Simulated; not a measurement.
# SiC: the cell at several levels of theory, part 3 of 4

Plane waves. The steps go on from the part before.

### 5 LDA: cell and atoms

It starts from the cell of step 2.

input.yaml reads:

```yaml
crystal:
  lattice:
    - [3.0918970554, 0.0, 0.0]
    - [-1.5459485277, 2.6776613958, 0.0]
    - [0.0, 0.0, 5.0740379584]
  atoms:
    - { symbol: Si, position: [0.3333333333, 0.6666666667, 0.0045779406] }
    - { symbol: Si, position: [0.6666666667, 0.3333333333, 0.5045779406] }
    - { symbol: C, position: [0.3333333333, 0.6666666667, 0.3804220594] }
    - { symbol: C, position: [0.6666666667, 0.3333333333, 0.8804220594] }
kpoints:
  mp_grid: { grid: [12, 12, 4] }
hamiltonian:
  xc: lda
scf:
  occupations: { method: fermi_dirac, width: 0.02 }
relax:
  f_tol: 0.005
  cell: {}
```

Started as:

```bash
dft run input.yaml --threads 2 --pin off --max-ram 4608MiB --backend cpu --events-out ev --progress --plain --runs-dir out
```

Standard output:

```text
Warning: RAYON_NUM_THREADS=2 ignored (pool sized by the plan → 2); use --threads N
Engine: dft, x86_64-unknown-linux-gnu
Pseudopotentials: kind: paw
Pseudopotential: Si, paw, valence charge 4, recommended cutoff 420 eV (normal), Si.paw
Pseudopotential: C, paw, valence charge 4, recommended cutoff 420 eV (normal), C.paw
Functional definition: SPW92
  exchange = slater_x
  correlation = pw_c
Crystal: 4 atoms, lattice volume = 42.008 Å³
Basis set: ecut = 420 eV, 809 PW (Γ)
Bands: 12, of which v1, the nominal top of the filled ones, is band 8 counted from 1 (7 counted from 0)
Symmetry: 12 space group operations
Space group: P63mc (ITA 186), of the structure as read, at distance tolerance 3.5e-5 Å
k-points: 57 of 576 (time reversal used)
Non-local potential: Si, projectors of the file, l = 0: 2, l = 1: 2, l = 2: 2
Non-local potential: C, projectors of the file, l = 0: 2, l = 1: 2, l = 2: 1
PAW form: soft (Blöchl's): semilocal exchange-correlation on the pseudo side does not see the compensation charge
PAW frozen core: Si, regenerated for the run's functional, and the local potential with it (the file was generated under x = pbe(κ = 0.804, μ = 0.2195149727645171), c = pbe(β = 0.06672455060314922))
PAW frozen core: C, regenerated for the run's functional, and the local potential with it (the file was generated under x = pbe(κ = 0.804, μ = 0.2195149727645171), c = pbe(β = 0.06672455060314922))
PAW one-centre angular grid: Si, 110 points (default); XC on 64 Gauss nodes
PAW one-centre angular grid: C, 110 points (default); XC on 64 Gauss nodes
Initial density: superposition of atomic densities (neutral atoms: chi_scale 0, normalization atom), corrected by the library's trained network
Initial wavefunctions: pseudopotential atomic-orbital guess
Functional: x = slater, c = lda
SCF iter   1: F=—  HF=-1704.367214 eV  |F-HF|=—  |Δ(HF+E_count)|=         —  Δρ=7.85e-3  dr2=2.82e-2  ethr=1.77e-3  ⟨swp⟩=5.8  Hψ=4695  notcnv=0
preconditioner: auto → none  [insulator: Δε(μ)=2.104 eV  Ē_g=11.657 eV  σ=0.020 eV  W_gap=1.00  n_scr=2 (ndim 8)  ℏωp=22.9 eV  f_vac=0.000  D(μ)=0.00/eV (n_scr^D=0)  ε∞_Penn≈4.9]
SCF iter   2: F=—  HF=-1704.359585 eV  |F-HF|=—  |Δ(HF+E_count)|=   7.63e-3  Δρ=3.55e-3  dr2=2.62e-3  ethr=1.77e-4  ⟨swp⟩=2.7  Hψ=1737  notcnv=0
SCF iter   3: F=—  HF=-1704.358880 eV  |F-HF|=—  |Δ(HF+E_count)|=   7.05e-4  Δρ=1.45e-3  dr2=3.71e-4  ethr=1.64e-5  ⟨swp⟩=2.3  Hψ=1241  notcnv=0
SCF iter   4: F=—  HF=-1704.358787 eV  |F-HF|=—  |Δ(HF+E_count)|=   9.35e-5  Δρ=2.56e-4  dr2=1.22e-5  ethr=2.32e-6  ⟨swp⟩=1.0  Hψ=684  notcnv=0
SCF iter   5: F=—  HF=-1704.358785 eV  |F-HF|=—  |Δ(HF+E_count)|=   2.11e-6  Δρ=1.62e-5  dr2=5.13e-8  ethr=7.60e-8  ⟨swp⟩=2.0  Hψ=1129  notcnv=0
SCF iter   6: F=-1704.358785 eV  HF=-1704.358785 eV  |F-HF|=5.68e-10  |Δ(HF+E_count)|=   1.08e-8  Δρ=2.67e-6  dr2=1.55e-9  ethr=3.21e-10  ⟨swp⟩=2.3  Hψ=2550  notcnv=0
SCF 1 converged in 6 iterations: F = -1704.358785 eV  dr2 = 1.55e-9
relax step   1: F+E_penalty+E_count = -1704.35878451 eV  Δ(F+E_penalty+E_count) = +0.000e0 eV  max|allowed force component| = 4.758e-3 eV/Å  Δτ_max = 0.0000 Å  P = -7.460 GPa  Ω = 42.008 Å³  (6 SCF iters, dr2 threshold 1.00e-7 eV, accepted)
Crystal: 4 atoms, lattice volume = 41.227 Å³
Basis set: ecut = 420 eV, 785 PW (Γ)
Initial density: handed on by an earlier stage of this run
Initial wavefunctions: those handed on with the density
iter 1 solved again at ethr=7.65e-5 eV; its pass at ethr=3.10e-3 eV (dr2=1.22e-2 eV) is discarded
SCF iter   1: F=—  HF=-1704.391482 eV  |F-HF|=—  |Δ(HF+E_count)|=         —  Δρ=4.85e-3  dr2=1.19e-2  ethr=7.65e-5  ⟨swp⟩=1.0  Hψ=4511  notcnv=0
preconditioner: auto → none  [insulator: Δε(μ)=2.231 eV  Ē_g=11.858 eV  σ=0.020 eV  W_gap=1.00  n_scr=2 (ndim 8)  ℏωp=23.1 eV  f_vac=0.000  D(μ)=0.00/eV (n_scr^D=0)  ε∞_Penn≈4.8]
SCF iter   2: F=—  HF=-1704.387751 eV  |F-HF|=—  |Δ(HF+E_count)|=   3.73e-3  Δρ=1.31e-3  dr2=6.08e-4  ethr=7.42e-5  ⟨swp⟩=2.1  Hψ=1358  notcnv=0
SCF iter   3: F=—  HF=-1704.387541 eV  |F-HF|=—  |Δ(HF+E_count)|=   2.10e-4  Δρ=3.36e-4  dr2=4.22e-5  ethr=3.80e-6  ⟨swp⟩=2.0  Hψ=1048  notcnv=0
SCF iter   4: F=—  HF=-1704.387525 eV  |F-HF|=—  |Δ(HF+E_count)|=   1.61e-5  Δρ=4.08e-5  dr2=4.15e-7  ethr=2.64e-7  ⟨swp⟩=2.0  Hψ=1135  notcnv=0
SCF iter   5: F=-1704.387525 eV  HF=-1704.387525 eV  |F-HF|=7.84e-10  |Δ(HF+E_count)|=   2.90e-8  Δρ=2.77e-6  dr2=2.27e-9  ethr=2.50e-9  ⟨swp⟩=4.0  Hψ=2274  notcnv=0
SCF 2 converged in 5 iterations: F = -1704.387525 eV  dr2 = 2.27e-9
relax step   2: F+E_penalty+E_count = -1704.38752505 eV  Δ(F+E_penalty+E_count) = -2.874e-2 eV  max|allowed force component| = 7.185e-3 eV/Å  Δτ_max = 0.0002 Å  P = -3.474 GPa  Ω = 41.227 Å³  energy of the carried Pulay correction = +1.937e-3 eV  (5 SCF iters, dr2 threshold 4.00e-7 eV, accepted)
Crystal: 4 atoms, lattice volume = 40.569 Å³
iter 1 solved again at ethr=5.73e-5 eV; its pass at ethr=3.10e-3 eV (dr2=9.17e-3 eV) is discarded
SCF iter   1: F=—  HF=-1704.399033 eV  |F-HF|=—  |Δ(HF+E_count)|=         —  Δρ=4.26e-3  dr2=8.92e-3  ethr=5.73e-5  ⟨swp⟩=1.0  Hψ=4476  notcnv=0
preconditioner: auto → none  [insulator: Δε(μ)=2.198 eV  Ē_g=11.970 eV  σ=0.020 eV  W_gap=1.00  n_scr=2 (ndim 8)  ℏωp=23.3 eV  f_vac=0.000  D(μ)=0.00/eV (n_scr^D=0)  ε∞_Penn≈4.8]
SCF iter   2: F=—  HF=-1704.396206 eV  |F-HF|=—  |Δ(HF+E_count)|=   2.83e-3  Δρ=1.11e-3  dr2=4.24e-4  ethr=5.57e-5  ⟨swp⟩=2.0  Hψ=1356  notcnv=0
SCF iter   3: F=—  HF=-1704.396059 eV  |F-HF|=—  |Δ(HF+E_count)|=   1.47e-4  Δρ=2.90e-4  dr2=3.06e-5  ethr=2.65e-6  ⟨swp⟩=2.0  Hψ=1047  notcnv=0
SCF iter   4: F=—  HF=-1704.396049 eV  |F-HF|=—  |Δ(HF+E_count)|=   9.99e-6  Δρ=3.52e-5  dr2=3.08e-7  ethr=2.50e-9  ⟨swp⟩=3.3  Hψ=2998  notcnv=0
SCF iter   5: F=-1704.396049 eV  HF=-1704.396049 eV  |F-HF|=8.42e-10  |Δ(HF+E_count)|=   2.82e-8  Δρ=2.65e-6  dr2=2.13e-9  ethr=1.93e-9  ⟨swp⟩=2.0  Hψ=2507  notcnv=0
SCF 3 converged in 5 iterations: F = -1704.396049 eV  dr2 = 2.13e-9
relax step   3: F+E_penalty+E_count = -1704.39604886 eV  Δ(F+E_penalty+E_count) = -8.524e-3 eV  max|allowed force component| = 2.091e-3 eV/Å  Δτ_max = 0.0002 Å  P = +0.176 GPa  Ω = 40.569 Å³  energy of the carried Pulay correction = +3.596e-3 eV  (5 SCF iters, dr2 threshold 4.00e-7 eV, accepted)
Crystal: 4 atoms, lattice volume = 40.600 Å³
iter 1 solved again at ethr=1.46e-7 eV; its pass at ethr=3.10e-3 eV (dr2=2.33e-5 eV) is discarded
SCF iter   1: F=—  HF=-1704.395997 eV  |F-HF|=—  |Δ(HF+E_count)|=         —  Δρ=2.19e-4  dr2=2.30e-5  ethr=1.46e-7  ⟨swp⟩=1.0  Hψ=4273  notcnv=0
preconditioner: auto → none  [insulator: Δε(μ)=2.129 eV  Ē_g=11.938 eV  σ=0.020 eV  W_gap=1.00  n_scr=2 (ndim 8)  ℏωp=23.3 eV  f_vac=0.000  D(μ)=0.00/eV (n_scr^D=0)  ε∞_Penn≈4.8]
SCF iter   2: F=—  HF=-1704.395990 eV  |F-HF|=—  |Δ(HF+E_count)|=   7.30e-6  Δρ=5.92e-5  dr2=1.15e-6  ethr=1.43e-7  ⟨swp⟩=2.0  Hψ=1126  notcnv=0
SCF iter   3: F=-1704.395989 eV  HF=-1704.395989 eV  |F-HF|=4.70e-8  |Δ(HF+E_count)|=   3.93e-7  Δρ=1.80e-5  dr2=9.47e-8  ethr=1.19e-9  ⟨swp⟩=4.8  Hψ=2421  notcnv=0
SCF 4 converged in 3 iterations: F = -1704.395989 eV  dr2 = 9.47e-8
relax step   4: F+E_penalty+E_count = -1704.39598926 eV  Δ(F+E_penalty+E_count) = +5.960e-5 eV  max|allowed force component| = 1.576e-3 eV/Å  Δτ_max = 0.0001 Å  P = -0.002 GPa  Ω = 40.600 Å³  energy of the carried Pulay correction = +3.517e-3 eV  (3 SCF iters, dr2 threshold 1.91e-7 eV, accepted)
Initial wavefunctions: pseudopotential atomic-orbital guess (no wavefunctions were taken with the density)
iter 1 solved again at ethr=6.59e-8 eV; its pass at ethr=3.10e-3 eV (dr2=1.05e-5 eV) is discarded
SCF iter   1: F=—  HF=-1704.393112 eV  |F-HF|=—  |Δ(HF+E_count)|=         —  Δρ=1.61e-4  dr2=1.76e-6  ethr=6.59e-8  ⟨swp⟩=3.1  Hψ=6579  notcnv=0
preconditioner: auto → none  [insulator: Δε(μ)=2.131 eV  Ē_g=11.939 eV  σ=0.020 eV  W_gap=1.00  n_scr=2 (ndim 8)  ℏωp=23.3 eV  f_vac=0.000  D(μ)=0.00/eV (n_scr^D=0)  ε∞_Penn≈4.8]
SCF iter   2: F=—  HF=-1704.393111 eV  |F-HF|=—  |Δ(HF+E_count)|=   1.22e-6  Δρ=7.82e-5  dr2=3.38e-7  ethr=1.10e-8  ⟨swp⟩=2.7  Hψ=1143  notcnv=0
SCF iter   3: F=—  HF=-1704.393111 eV  |F-HF|=—  |Δ(HF+E_count)|=   2.50e-7  Δρ=2.41e-5  dr2=5.71e-8  ethr=2.11e-9  ⟨swp⟩=2.2  Hψ=1135  notcnv=0
SCF iter   4: F=—  HF=-1704.393111 eV  |F-HF|=—  |Δ(HF+E_count)|=   1.30e-8  Δρ=1.60e-6  dr2=2.86e-10  ethr=3.57e-10  ⟨swp⟩=2.2  Hψ=1066  notcnv=0
SCF iter   5: F=-1704.393111 eV  HF=-1704.393111 eV  |F-HF|=4.55e-13  |Δ(HF+E_count)|=  7.50e-11  Δρ=1.06e-7  dr2=1.67e-12  ethr=1.00e-12  ⟨swp⟩=4.8  Hψ=2441  notcnv=0
SCF 5 converged in 5 iterations: F = -1704.393111 eV  dr2 = 1.67e-12
relax step   5: F+E_penalty+E_count = -1704.39311143 eV  Δ(F+E_penalty+E_count) = +2.878e-3 eV  max|allowed force component| = 1.535e-3 eV/Å  Δτ_max = 0.0000 Å  P = -0.126 GPa  Ω = 40.600 Å³  stress off target by 1.57e-1 GPa  SCF on the basis re-selected at this cell (its energy is not comparable with the rows above)  (5 SCF iters)
basis re-selected at this cell: Δ(F+E_penalty+E_count) = +2.878e-3 eV, ΔP = -0.124 GPa vs the last step (what re-selecting the basis moved, of the pressure what is left beyond the Pulay correction that the steps carried, after the strain that the cell walked since its last selection, with what the two solves' SCF thresholds leave and, on support functions, any second-order correction that the steps lacked; it is no measure of the basis error at this ecutwfc). This SCF's stress stands 1.57e-1 GPa from its target on what of the cell is left free (relax.cell.stress_tol is 5.00e-2 GPa) and its largest allowed force component is 1.53e-3 eV/Å (relax.f_tol is 5.00e-3 eV/Å): not within both, so this SCF does not close the relaxation
Crystal: 4 atoms, lattice volume = 40.578 Å³
iter 1 solved again at ethr=6.74e-8 eV; its pass at ethr=3.10e-3 eV (dr2=1.08e-5 eV) is discarded
SCF iter   1: F=—  HF=-1704.393178 eV  |F-HF|=—  |Δ(HF+E_count)|=         —  Δρ=1.47e-4  dr2=1.05e-5  ethr=6.74e-8  ⟨swp⟩=1.0  Hψ=4271  notcnv=0
preconditioner: auto → none  [insulator: Δε(μ)=2.134 eV  Ē_g=11.944 eV  σ=0.020 eV  W_gap=1.00  n_scr=2 (ndim 8)  ℏωp=23.3 eV  f_vac=0.000  D(μ)=0.00/eV (n_scr^D=0)  ε∞_Penn≈4.8]
SCF iter   2: F=—  HF=-1704.393175 eV  |F-HF|=—  |Δ(HF+E_count)|=   3.33e-6  Δρ=3.84e-5  dr2=5.03e-7  ethr=6.57e-8  ⟨swp⟩=2.0  Hψ=1126  notcnv=0
SCF iter   3: F=-1704.393174 eV  HF=-1704.393174 eV  |F-HF|=1.86e-8  |Δ(HF+E_count)|=   1.73e-7  Δρ=1.04e-5  dr2=3.70e-8  ethr=3.86e-10  ⟨swp⟩=4.9  Hψ=2464  notcnv=0
SCF 6 converged in 3 iterations: F = -1704.393174 eV  dr2 = 3.70e-8
relax step   6: F+E_penalty+E_count = -1704.39317437 eV  Δ(F+E_penalty+E_count) = -6.294e-5 eV  max|allowed force component| = 2.450e-5 eV/Å  Δτ_max = 0.0001 Å  P = -0.002 GPa  Ω = 40.578 Å³  energy of the carried Pulay correction = +5.360e-5 eV  (3 SCF iters, dr2 threshold 6.17e-8 eV, accepted)
iter 1 solved again at ethr=3.92e-8 eV; its pass at ethr=3.10e-3 eV (dr2=6.28e-6 eV) is discarded
SCF iter   1: F=—  HF=-1704.393129 eV  |F-HF|=—  |Δ(HF+E_count)|=         —  Δρ=1.08e-5  dr2=3.69e-8  ethr=3.92e-8  ⟨swp⟩=3.1  Hψ=6627  notcnv=0
preconditioner: auto → none  [insulator: Δε(μ)=2.132 eV  Ē_g=11.943 eV  σ=0.020 eV  W_gap=1.00  n_scr=2 (ndim 8)  ℏωp=23.3 eV  f_vac=0.000  D(μ)=0.00/eV (n_scr^D=0)  ε∞_Penn≈4.8]
SCF iter   2: F=—  HF=-1704.393129 eV  |F-HF|=—  |Δ(HF+E_count)|=   2.44e-7  Δρ=4.94e-6  dr2=6.61e-9  ethr=2.30e-10  ⟨swp⟩=2.3  Hψ=1096  notcnv=0
SCF iter   3: F=-1704.393129 eV  HF=-1704.393129 eV  |F-HF|=2.27e-13  |Δ(HF+E_count)|=   2.28e-9  Δρ=3.76e-7  dr2=2.85e-11  ethr=1.00e-12  ⟨swp⟩=3.7  Hψ=3099  notcnv=0
SCF 7 converged in 3 iterations: F = -1704.393129 eV  dr2 = 2.85e-11
relax step   7: F+E_penalty+E_count = -1704.39312909 eV  Δ(F+E_penalty+E_count) = +4.529e-5 eV  max|allowed force component| = 3.035e-5 eV/Å  Δτ_max = 0.0000 Å  P = -0.002 GPa  Ω = 40.578 Å³  stress off target by 2.87e-3 GPa  SCF on the basis re-selected at this cell (its energy is not comparable with the rows above)  (3 SCF iters)
basis re-selected at this cell: Δ(F+E_penalty+E_count) = +4.529e-5 eV, ΔP = -0.000 GPa vs the last step (what re-selecting the basis moved, of the pressure what is left beyond the Pulay correction that the steps carried, after the strain that the cell walked since its last selection, with what the two solves' SCF thresholds leave and, on support functions, any second-order correction that the steps lacked; it is no measure of the basis error at this ecutwfc). This SCF's stress stands 2.87e-3 GPa from its target on what of the cell is left free (relax.cell.stress_tol is 5.00e-2 GPa) and its largest allowed force component is 3.03e-5 eV/Å (relax.f_tol is 5.00e-3 eV/Å): within both
SCF converged after 3 iterations
Free energy (F): -1704.393129 eV
Harris-Foulkes:  -1704.393129 eV  (|F-HF|=2.27e-13)
Internal energy: -1704.393129 eV  (E = F + TS)
E sigma→0 (E₀):  -1704.393129 eV
Fermi energy:    10.705516 eV
--- Per-component energies (eV) ---
  E_band       = 57.303282
  E_kinetic    = 273.693348
  E_local      = -211.943093  (includes V_loc(G=0)·N_el)
  E_nonlocal   = 108.326283
  E_hartree    = 64.078077
  E_xc         = -210.216774
  E_vxc        = -219.762299  (∫ρ·V_xc dr)
  E_paw        = -1156.144134  (= ΣΔE_a)
  E_vpaw       = -21.167115  (= ΣTr[D̂ρ^β])
  E_aug_tail   = 0.000030  (compensation charges beyond the density's cutoff)
  E_ewald      = -572.481194
  E_core_change = 0.294326  (= ΣΔE_core)
  E_smearing   = -0.000000  (= −TS)
  E_closure    = 0.000000  (closes the sum)
  Σ components = -1704.393129   (vs F -1704.393129, Δ=0.00e0)
--- Forces (eV/Å), atoms counted from 1 ---
  atom   1  Si     0.00000000    -0.00000000    -0.00003250
  atom   2  Si     0.00000000     0.00000000    -0.00003250
  atom   3  C      0.00000000    -0.00000000     0.00002820
  atom   4  C      0.00000000     0.00000000     0.00002820
  max |Σ_I F_I| component: 8.61e-6 eV/Å
--- Stress (GPa, compression-positive) ---
       -0.002874       0.000000       0.000000
       -0.000000      -0.002874      -0.000000
        0.000000      -0.000000      -0.001543
  P = ⅓ Tr σ = -0.0024 GPa (-0.024 kbar)
--- Relaxed structure (5 steps of the walk, 5 accepted, 2 SCFs on fresh bases) ---
  F+E_penalty+E_count = -1704.39312909 eV   max|allowed force component| = 3.035e-5 eV/Å   (the final SCF, on the basis selected at the relaxed cell)
  cell:  # Å, volume = 40.5785 Å³
    - [3.0564233148738618, 0.0, 2.1697834297666064e-33]
    - [-1.5282116574369309, 2.6469402353998084, -2.5683819024267846e-33]
    - [5.0600550023280754e-33, -2.6237322234293723e-33, 5.01577275596252]
  atoms:
    - { symbol: Si, position: [0.33333333333333337, 0.6666666666666667, 0.004585986746800888] }
    - { symbol: Si, position: [0.6666666666666667, 0.33333333333333337, 0.5045859867468009] }
    - { symbol: C, position: [0.33333333333333337, 0.6666666666666667, 0.3804140132531991] }
    - { symbol: C, position: [0.6666666666666667, 0.33333333333333337, 0.8804140132531991] }
```

Wall time 7.5 s (2 threads of Intel Xeon Platinum 8375C at 2.90GHz (Ice Lake), shared host); peak memory 0.4 GiB.

The steps:

```tsv
step	energy change (meV/atom)	largest force (eV/Å)	pressure (GPa)	volume (Å³/atom)
1	0.0	0.0048	-7.46	10.502
2	-7.2	0.0072	-3.47	10.307
3	-9.3	0.0021	0.18	10.142
4	-9.3	0.0016	0.00	10.150
5	-8.6	0.0015	-0.13	10.150
6	-8.6	0.0000	0.00	10.145
7	-8.6	0.0000	0.00	10.145
```

Step 5 solves the same cell on a plane-wave basis chosen anew, so the energy can jump there without a move.

The table lists every geometry solved, with passes on a fresh basis, whose energies don't compare exactly with the rows above.

|  | before | after | change |
| --- | --- | --- | --- |
| a (Å) | 3.092 | 3.056 | -1.15 % |
| c (Å) | 5.074 | 5.016 | -1.15 % |
| volume (Å³/atom) | 10.502 | 10.145 | -3.40 % |
| shortest distance (Å) | 1.893 | 1.871 | -1.15 % |
| space group | P6_3mc | P6_3mc | same |

(Continued in part 4 of 4.)
